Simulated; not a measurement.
# Dimethylamine (C₂H₇N): up Jacob's ladder to CCSD(T)

Aim: compute dimethylamine (C₂H₇N) with functionals from several rungs and with coupled cluster, and see how far each lands from CCSD(T) at the basis-set limit for the atomisation energy.

Method: functionals in def2-TZVPP, the program's frozen cores in correlated methods; program: unnamed code, Gaussian basis.

Plan: LDA (SPW92), PBE-D4, revPBE-D4, BLYP-D4, r2SCAN-D4, B97M-V, PBE0-D4, B3LYP-D4, r2SCANh-D4, r2SCAN0-D4, HSE06-D4, BHLYP-D4, CAM-B3LYP-D4, LC-ωPBE, ωB97X-V, ωB97M-V, B2PLYP, PBE-QIDH; CCSD(T)/def2-SVP; CCSD(T)/def2-TZVPP; MP2/def2-QZVPP; extrapolation to the limit; RPA on PBE.

### 1 The geometry

The geometry comes from an earlier relaxation with PBE0-D4 in a triple-zeta def2 set; it is a stationary point, not always the lowest conformer.

10 atoms, charge 0, spin multiplicity 1.

Atoms are counted from 1 here; the program's logs count them from 0.

Bond lengths: C1–N2 1.445 Å, C1–H4 1.092 Å, C1–H5 1.094 Å, C1–H6 1.104 Å, N2–C3 1.445 Å, N2–H7 1.011 Å, C3–H8 1.094 Å, C3–H9 1.092 Å, C3–H10 1.104 Å. Angles: N2–C1–H4 110.0°, N2–C1–H5 109.4°, N2–C1–H6 114.0°, H4–C1–H5 107.5°, H4–C1–H6 108.3°, H5–C1–H6 107.3°, C1–N2–C3 112.8°, C1–N2–H7 109.8°, C3–N2–H7 109.8°, N2–C3–H8 109.4°, N2–C3–H9 110.0°, N2–C3–H10 114.0°, H8–C3–H9 107.5°, H8–C3–H10 107.3°, H9–C3–H10 108.3°.

As a file:

```xyz
10
charge 0, multiplicity 1
C    -0.8567    0.4073   -0.7488
N    -0.4599   -0.1744    0.5125
C     0.9458   -0.5039    0.5585
H    -1.9106    0.6905   -0.7140
H    -0.7407   -0.3348   -1.5445
H    -0.2684    1.2951   -1.0389
H    -0.6891    0.4569    1.2686
H     1.1583   -1.2948   -0.1671
H     1.2074   -0.8857    1.5475
H     1.6137    0.3437    0.3262
```

### 2 LDA

This LDA is Slater exchange with PW92 correlation.

Input file in.yaml:

```yaml
crystal:
  periodic: [false, false, false]
  atoms:
    - {symbol: C, position_ang: [-0.856665, 0.407255, -0.748840]}
    - {symbol: N, position_ang: [-0.459882, -0.174422, 0.512500]}
    - {symbol: C, position_ang: [0.945843, -0.503940, 0.558500]}
    - {symbol: H, position_ang: [-1.910570, 0.690545, -0.713970]}
    - {symbol: H, position_ang: [-0.740740, -0.334776, -1.544452]}
    - {symbol: H, position_ang: [-0.268381, 1.295141, -1.038887]}
    - {symbol: H, position_ang: [-0.689095, 0.456927, 1.268572]}
    - {symbol: H, position_ang: [1.158336, -1.294752, -0.167110]}
    - {symbol: H, position_ang: [1.207409, -0.885686, 1.547458]}
    - {symbol: H, position_ang: [1.613746, 0.343708, 0.326239]}
basis:
  gaussian: {orbitals: def2-TZVPP}
hamiltonian: {xc: lda}
output: {orbitals: {seedname: orbitals}}
```

After this run come: PBE-D4 (GGA); revPBE-D4 (GGA); BLYP-D4 (GGA); r2SCAN-D4 (meta-GGA); B97M-V (meta-GGA); PBE0-D4 (hybrid); B3LYP-D4 (hybrid); r2SCANh-D4 (hybrid); r2SCAN0-D4 (hybrid); HSE06-D4 (hybrid); BHLYP-D4 (hybrid); CAM-B3LYP-D4 (range-separated); LC-ωPBE-D4 (range-separated); ωB97X-V (range-separated); ωB97M-V (range-separated); B2PLYP (double hybrid); PBE-QIDH (double hybrid); CCSD(T) in def2-SVP; CCSD(T) in def2-TZVPP; MP2 in def2-QZVPP; RPA on PBE orbitals.

**Question.** What will the summary of the whole plan be? Wanted: atomisation energy, CCSD(T)/CBS; farthest beyond LDA; mean size of error, GGA; mean size of error, meta-GGA; mean size of error, hybrid; mean size of error, range-separated; mean size of error, double hybrid; gap, smallest and largest; T1 diagnostic.

**Answer**, as computed:

```
                               quantity                                                                                value
        atomisation energy, CCSD(T)/CBS                                                                        3640.9 kJ/mol
 functionals within 18.2 kJ/mol (0.5 %)  revPBE-D4, BLYP-D4, r2SCAN-D4, B97M-V, PBE0-D4, HSE06-D4, LC-ωPBE, ωB97X-V, ωB97M-V
                    farthest beyond LDA                                                              BHLYP-D4 (-77.3 kJ/mol)
                mean size of error, GGA                                                                          28.3 kJ/mol
           mean size of error, meta-GGA                                                                           4.7 kJ/mol
             mean size of error, hybrid                                                                          32.4 kJ/mol
    mean size of error, range-separated                                                                          15.4 kJ/mol
      mean size of error, double hybrid                                                                          26.2 kJ/mol
              gap, smallest and largest                                                5.23 eV (BLYP-D4), 12.44 eV (LC-ωPBE)
                          T1 diagnostic                                                                               0.0084
triples share of the correlation energy                                                                                3.5 %
```

In words: The LDA atomisation energy is off by 497.3 kJ/mol (14 %): it overbinds. PBE-D4 is off by +66.9 kJ/mol. Double hybrids carry the basis error of their MP2 part in triple zeta, and no dispersion term here, so their miss is partly the set-up's. The rungs meta-GGA, range-separated miss on average by less than the doubt on the reference (18.2 kJ/mol), so they tie. Misses under about 18.2 kJ/mol are within the doubt on the reference itself, which lacks core-valence correlation, relativity and higher excitations. Hartree-Fock recovers 73 % of the binding; the rest is correlation. CCSD(T) in def2-SVP is off by -173.8 kJ/mol, which most functionals beat. The gap grows from 5.2 to 12.4 eV across the functionals, mostly with the share of exact exchange. Against the measured enthalpy of formation, CCSD(T)/CBS is off by +2.1 kJ/mol and PBE-D4 by -64.8 kJ/mol. Left out at every level are anharmonicity, which would lower the calculated values a little, and the spin-orbit lowering of the C atoms, which would raise them a little; core-valence correlation, missing in the reference, would lower it.

**Sources of the measured values.**

Dimethylamine, (CH₃)₂NH: gas-phase measurements

Q: What are the shape and polarity of the free molecule?
A: A reference work gives a C–N bond length of 1.455 Å and a C–N–C angle of 111.5° [4]. The compiled total dipole moment is 1.03 D [3].

Q: How high is the barrier to inversion at nitrogen?
A: Microwave spectroscopy gives 4.4 ± 1.1 kcal/mol [2]. The uncertainty is a quarter of the barrier, so the value tests a calculation only coarsely.

Q: What are the thermochemical values of the gas?
A: At 298.15 K the compiled enthalpy of formation from the elements is −4.41 kcal/mol, and the standard entropy is 65.24 cal/(mol K) [1].

Q: How strongly are the N–H hydrogen and an added proton bound?
A: The compiled N–H bond dissociation enthalpy is 382.8 ± 8.4 kJ/mol at 298 K [6]. This is an older value, and later work puts it about 13 kJ/mol higher. The compiled proton affinity, for protonation at nitrogen, is 922.6 kJ/mol [7]; it rests on an older scale, and the modern evaluated value is about 7 kJ/mol higher. Zero-point energy lowers both quantities relative to purely electronic energy differences, by roughly 30 to 40 kJ/mol.

Q: What is known of the dimer?
A: In photoionization of neutral clusters, the protonated monomer appears from the dimer at 8.1 eV [5]. This is an ion-yield threshold, not the ionization energy of the single molecule.

Sources

[1] a printed reference work, on physical properties and handling of methylamines
[2] a printed reference work, on pyramidal nitrogen inversion barriers and tunneling splittings
[3] a printed reference work, on electric dipole moments of carbon-containing molecules
[4] a printed reference work, on structures of covalent nitrogen compounds and metal amides
[5] a printed reference work, on photoionization of ammonia and alkylamine clusters
[6] a printed reference work, on bond dissociation energies of polyatomic molecules
[7] a printed reference work, on basicity and complexation of saturated heterocycles

From Active Thermochemical Tables 1.112, for the gas of C2H7N at 298.15 K: enthalpy of formation -15.89 ± 0.69 kJ/mol.

Cost: 22 of the runs behind this (inputs of 10 atoms) needed 0.9 to 67 s of wall time each (median 2.6 s), on 2 threads (processor not recorded). For example: revPBE-D4/def2-TZVPP single point, 1.4 s; BHLYP-D4/def2-TZVPP single point, 1.7 s; CAM-B3LYP-D4/def2-TZVPP single point, 2.2 s; r2SCANh-D4/def2-TZVPP single point, 2.7 s; wB97M-V/def2-TZVPP single point, 6 s; PBE0-D4/def2-TZVP vibrational analysis, 67 s. The times give a sense of scale, and aren't a controlled comparison. The program was a development build.
